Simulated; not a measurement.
# MnSe: structure and electronic properties, part 4 of 4

Aim: for MnSe, find the equilibrium cell, compute bands, density of states and charges and compare with the cell as listed.

DFT PBEsol, scalar-relativistic, plane waves, PAW.

## 6. The cell as listed, for comparison

The COD entry's cell or inner coordinates are ideal or old and differ from later refinements, so a difference from it is no clean test against experiment.

Contents of input.yaml:

```yaml
crystal:
  lattice:
    - [0.0, 2.72, 2.72]
    - [2.72, 0.0, 2.72]
    - [2.72, 2.72, 0.0]
  atoms:
    - { symbol: Mn, position: [0.0, 0.0, 0.0], spin: 4.38 }
    - { symbol: Se, position: [0.5, 0.5, 0.5] }
basis:
  ecutwfc: 420
kpoints:
  mp_grid: { grid: [14, 14, 14] }
hamiltonian:
  xc: pbesol
scf:
  occupations: { method: gaussian, width: 0.1 }
output:
  forces: true
  stress: true
  eigenvalues: true
  populations: true
magnetization:
  spin_polarized: true
```

Started as:

```bash
$ dft run input.yaml --threads 1 --pin off --max-ram 2560MiB --backend cpu --events-out ev --progress --plain --runs-dir out
```

Standard output:

```text
Warning: RAYON_NUM_THREADS=1 ignored (pool sized by the plan → 1); use --threads N
Engine: dft, aarch64-unknown-linux-gnu
Pseudopotentials: kind: paw
Pseudopotential: Mn, paw, valence charge 15, recommended cutoff 420 eV (normal), Mn.paw
Pseudopotential: Se, paw, valence charge 16, recommended cutoff 420 eV (normal), Se.paw
Functional definition: PBEsol
  exchange = pbesol_x
  correlation = pbesol_c
Crystal: 2 atoms, lattice volume = 40.247 Å³
Basis set: ecut = 420 eV, 749 PW (Γ), exchange–correlation on 54×54×54 points (8 copies of the dense FFT grid, shifted against one another)
Bands: 22, of which v1, the nominal top of the filled ones, is band 16 counted from 1 (15 counted from 0)
Symmetry: 48 space group operations
Space group: Fm-3m (ITA 225), of the structure as read, at distance tolerance 3.4e-5 Å
Magnetic group: BNS 225.116 (UNI 1618), of the structure as read, at distance tolerance 3.4e-5 Å
k-points: 104 of 2744
Non-local potential: Mn, projectors of the file, l = 0: 3, l = 1: 2, l = 2: 3, l = 3: 1
Non-local potential: Se, projectors of the file, l = 0: 2, l = 1: 2, l = 2: 3, l = 3: 1
PAW form: soft (Blöchl's): semilocal exchange-correlation on the pseudo side does not see the compensation charge
PAW frozen core: Mn, regenerated for the run's functional, and the local potential with it (the file was generated under x = pbe(κ = 0.804, μ = 0.2195149727645171), c = pbe(β = 0.06672455060314922))
PAW frozen core: Se, regenerated for the run's functional, and the local potential with it (the file was generated under x = pbe(κ = 0.804, μ = 0.2195149727645171), c = pbe(β = 0.06672455060314922))
PAW one-centre angular grid: Mn, 590 points (default); XC on 64 Gauss nodes
PAW one-centre angular grid: Se, 590 points (default); XC on 64 Gauss nodes
Initial density: superposition of atomic densities (chi_scale 0.1, normalization cell, long waves kept (reshape's long-wave potential 0.00 eV rms))
Starting moments: Σ|m| = 4.38 μB on 1 of 2 sites
Initial wavefunctions: pseudopotential atomic-orbital guess
Functional: x = pbesol(κ = 0.804, μ = 0.12345679012345678), c = pbesol(β = 0.046)
SCF iter   1: F=—  HF=-9294.088925 eV  |F-HF|=—  |Δ(HF+E_count)|=         —  Δρ=7.54e-2 (↑7.54e-2 ↓7.11e-2)  dr2=9.40e0  dr2_m=1.74e-2  M=4.129 μB ∫|m|=4.133 μB  β_m=0.30  ethr=3.10e-3  ⟨swp⟩=5.0  Hψ=18397  notcnv=0
Mixer restart at iter 1: flushing history
preconditioner: auto → Kerker (q_TF=auto, 2.612 Å⁻¹)  [metal: Δε(μ)=0.004 eV  Ē_g=8.892 eV  σ=0.100 eV  W_gap=0.02  n_scr=14 (ndim 8)  ℏωp=21.1 eV  f_vac=0.000  D(μ)=2.42/eV (n_scr^D=26)]
spin=Collinear: Kerker preconditioning applied to the charge; magnetization (m = ρ↑ − ρ↓) channel mixes plain (no charge-response kernel on spin).
SCF iter   2: F=—  HF=-9293.664249 eV  |F-HF|=—  |Δ(HF+E_count)|=   4.25e-1  Δρ=3.29e-2 (↑3.29e-2 ↓2.71e-2)  dr2=2.05e0  dr2_m=8.28e-3  M=4.362 μB ∫|m|=4.365 μB  β_m=0.39  ethr=3.10e-3  ⟨swp⟩=3.0  Hψ=11185  notcnv=0  defer=233
SCF iter   3: F=—  HF=-9293.457113 eV  |F-HF|=—  |Δ(HF+E_count)|=   2.07e-1  Δρ=1.25e-2 (↑1.25e-2 ↓1.06e-2)  dr2=2.98e-1  dr2_m=3.50e-3  M=4.483 μB ∫|m|=4.486 μB  β_m=0.59  ethr=3.10e-3  ⟨swp⟩=2.3  Hψ=7196  notcnv=0  defer=230
SCF iter   4: F=—  HF=-9293.333786 eV  |F-HF|=—  |Δ(HF+E_count)|=   1.23e-1  Δρ=1.07e-2 (↑4.59e-3 ↓1.07e-2)  dr2=4.42e-2  dr2_m=8.96e-3  M=4.660 μB ∫|m|=4.665 μB  β_m=0.80  ethr=9.61e-4  ⟨swp⟩=2.9  Hψ=8363  notcnv=0  defer=260
SCF iter   5: F=—  HF=-9293.356371 eV  |F-HF|=—  |Δ(HF+E_count)|=   2.26e-2  Δρ=4.50e-3 (↑1.48e-3 ↓4.50e-3)  dr2=9.98e-3  dr2_m=1.54e-3  M=4.685 μB ∫|m|=4.690 μB  β_m=0.90  ethr=1.43e-4  ⟨swp⟩=2.0  Hψ=6539  notcnv=0  defer=261
SCF iter   6: F=—  HF=-9293.356804 eV  |F-HF|=—  |Δ(HF+E_count)|=   4.34e-4  Δρ=8.57e-4 (↑4.53e-4 ↓8.57e-4)  dr2=2.61e-4  dr2_m=1.12e-4  M=4.684 μB ∫|m|=4.689 μB  β_m=0.89  ethr=3.22e-5  ⟨swp⟩=2.2  Hψ=6367  notcnv=0  defer=261
SCF iter   7: F=—  HF=-9293.356797 eV  |F-HF|=—  |Δ(HF+E_count)|=   7.27e-6  Δρ=3.14e-4 (↑3.14e-4 ↓2.70e-4)  dr2=4.98e-5  dr2_m=2.38e-5  M=4.685 μB ∫|m|=4.690 μB  β_m=0.81  ethr=8.40e-7  ⟨swp⟩=2.0  Hψ=7541  notcnv=0  defer=258
SCF iter   8: F=—  HF=-9293.356787 eV  |F-HF|=—  |Δ(HF+E_count)|=   1.05e-5  Δρ=7.15e-5 (↑7.15e-5 ↓5.34e-5)  dr2=2.67e-6  dr2_m=9.09e-7  M=4.685 μB ∫|m|=4.689 μB  β_m=0.90  ethr=1.61e-7  ⟨swp⟩=2.0  Hψ=7221  notcnv=0  defer=258
SCF iter   9: F=—  HF=-9293.356788 eV  |F-HF|=—  |Δ(HF+E_count)|=   8.50e-7  Δρ=1.66e-5 (↑1.42e-5 ↓1.66e-5)  dr2=1.97e-7  dr2_m=4.97e-8  M=4.685 μB ∫|m|=4.689 μB  β_m=0.95  ethr=8.61e-9  ⟨swp⟩=2.0  Hψ=5962  notcnv=0  defer=258
SCF iter  10: F=-9293.356788 eV  HF=-9293.356788 eV  |F-HF|=1.30e-8  |Δ(HF+E_count)|=   6.57e-8  Δρ=7.56e-6 (↑3.34e-6 ↓7.56e-6)  dr2=2.76e-8  dr2_m=8.57e-9  M=4.685 μB ∫|m|=4.689 μB  ethr=3.23e-10  ⟨swp⟩=5.5  Hψ=19279  notcnv=0
SCF 1 converged in 10 iterations: F = -9293.356788 eV  dr2 = 2.76e-8
SCF converged after 10 iterations
Magnetization: 4.6847 μB (17.8424 up, 13.1576 down)
Absolute magnetization: 4.6849 μB (∫|ρ↑−ρ↓|, with the PAW one-centre terms)
Spin contamination: 0.0382 ħ² per cell (⟨S²⟩ above its minimum at these occupations)
Per-site moments (μB) at R_I (Å): [(4.242053355506207, 1.122), (0.10768334402321318, 1.122)]
Free energy (F): -9293.356788 eV
Harris-Foulkes:  -9293.356788 eV  (|F-HF|=1.30e-8)
Internal energy: -9293.351192 eV  (E = F + TS)
E sigma→0 (E₀):  -9293.353990 eV
Entropy (-TS):   -0.005596 eV (-2.798 meV/atom)
Fermi energy:    11.039015 eV
--- Per-component energies (eV) ---
  E_band       = -651.505895
  E_kinetic    = 417.580253
  E_local      = -4407.279542  (includes V_loc(G=0)·N_el)
  E_nonlocal   = -338.791951
  E_hartree    = 2003.312059
  E_xc         = -213.001297
  E_vxc        = -238.957310  (∫ρ·V_xc dr)
  E_paw        = -3145.332115  (= ΣΔE_a)
  E_vpaw       = -90.674232  (= ΣTr[D̂ρ^β])
  E_aug_tail   = -0.000605  (compensation charges beyond the density's cutoff)
  E_ewald      = -3611.016093
  E_core_change = 1.178101  (= ΣΔE_core)
  E_smearing   = -0.005596  (= −TS)
  E_closure    = -0.000000  (closes the sum)
  Σ components = -9293.356788   (vs F -9293.356788, Δ=0.00e0)
--- Forces (eV/Å), atoms counted from 1 ---
  atom   1  Mn    -0.00000000     0.00000000    -0.00000000
  atom   2  Se    -0.00000000     0.00000000     0.00000000
  max |Σ_I F_I| component: 3.09e-30 eV/Å
--- Stress (GPa, compression-positive) ---
       -5.343002       0.000000       0.000000
        0.000000      -5.343002       0.000000
        0.000000       0.000000      -5.343002
  P = ⅓ Tr σ = -5.3430 GPa (-53.430 kbar)
--- Band table (eV; the first three rows and the last of 208) ---
  k-point 0 ↑: bands = ["-70.7014", "-39.5755", "-39.5755", "-39.5755", "-36.9745", "-36.9745", "-36.9680", "-36.9680", "-36.9680", "-3.5371", "7.6088", "7.6088", "7.6088", "7.6930", "7.6930", "9.5394", "9.5394", "9.5394", "11.9665", "19.2571", "19.2571", "19.2571"]
  k-point 1 ↑: bands = ["-70.7014", "-39.5758", "-39.5756", "-39.5756", "-36.9745", "-36.9745", "-36.9680", "-36.9680", "-36.9680", "-3.4907", "7.5340", "7.5571", "7.5571", "7.6482", "7.6482", "9.1179", "9.6750", "9.6750", "12.4488", "18.6197", "19.2299", "19.2299"]
  k-point 2 ↑: bands = ["-70.7013", "-39.5764", "-39.5758", "-39.5758", "-36.9744", "-36.9744", "-36.9680", "-36.9680", "-36.9680", "-3.3559", "7.1790", "7.3017", "7.3017", "7.6930", "7.6930", "8.5207", "9.9984", "9.9984", "13.3087", "17.8605", "18.8346", "18.8346"]
  k-point 103 ↓: bands = ["-66.1772", "-36.9510", "-36.9505", "-36.9460", "-36.9458", "-36.9454", "-35.1294", "-35.1287", "-35.1266", "-1.9498", "6.2856", "6.7413", "7.1286", "11.6823", "11.9522", "12.0299", "12.2563", "12.2859", "15.8842", "18.3207", "18.3970", "19.1776"]
--- Löwdin populations: 2 sites ---
  site symbol       q [e]    m [muB]
     0     Mn     14.0346     4.4533
     1     Se     16.8122     0.1933
  spilling = 0.004942 (of n_electrons = 31.000000)
```

Wall time 16 s (1 thread of Arm Neoverse V1, shared host); peak memory 0.42 GiB.

Per atom:

```tsv
atom	moment in the atom's sphere (μB)	Löwdin electrons
Mn1	4.24	14.03
Se2	0.11	16.81
```

The Löwdin counts miss 0.15 of the 31 electrons, which the atomic orbitals do not span, so they are no charges.

## 7. Summary of results

What follows sums up all 4 parts. Changes of volume or cell count from the first structure of part 1.

```
                                                               quantity                                                                      value
                                            relaxed cell (conventional)  a = 5.246 Å, b = 5.246 Å, c = 5.246 Å, α = 90.00°, β = 90.00°, γ = 90.00°
                                                   space group (0.01 Å)                                                            Fm-3m (No. 225)
                                                                 volume                                                              18.05 Å³/atom
formation energy (elements from runs with the same settings, not shown)                                                              -0.20 eV/atom
                                                           total moment                                                               4.39 μB/cell
                                                                    gap                                                               none (metal)
                                              states at the Fermi level                                                       1.17 per eV per cell
                                                          Bader charges                                                       Mn +0.98, Se -0.98 e
                                                            listed cell           40.7 meV/atom above the relaxed cell, -5.3 GPa, gap none (metal)
```

**Reading.** The relaxed volume is 10.3 % smaller than at the start. That is more than thermal expansion of the reported cell explains. Measured lattice constant a of MnSe: 5.464 Å (a printed reference work, data compilation). This calculation gives 5.246 Å (-4.0 %). That is the cell relaxed with PBEsol, without thermal expansion or zero-point motion. There is no gap at this level. Of the projected weight within 0.25 eV of the Fermi level, the largest part is Mn 3d (73 %). Bader charges go up to 1.0 e. The listed cell costs 40.7 meV/atom and carries a pressure of -5.3 GPa at this level. With one magnetic atom in the cell only ferromagnetic order fits, and no U was applied, so an antiferromagnetic state was not tested. Without a U such compounds often come out metallic though many are antiferromagnetic insulators.
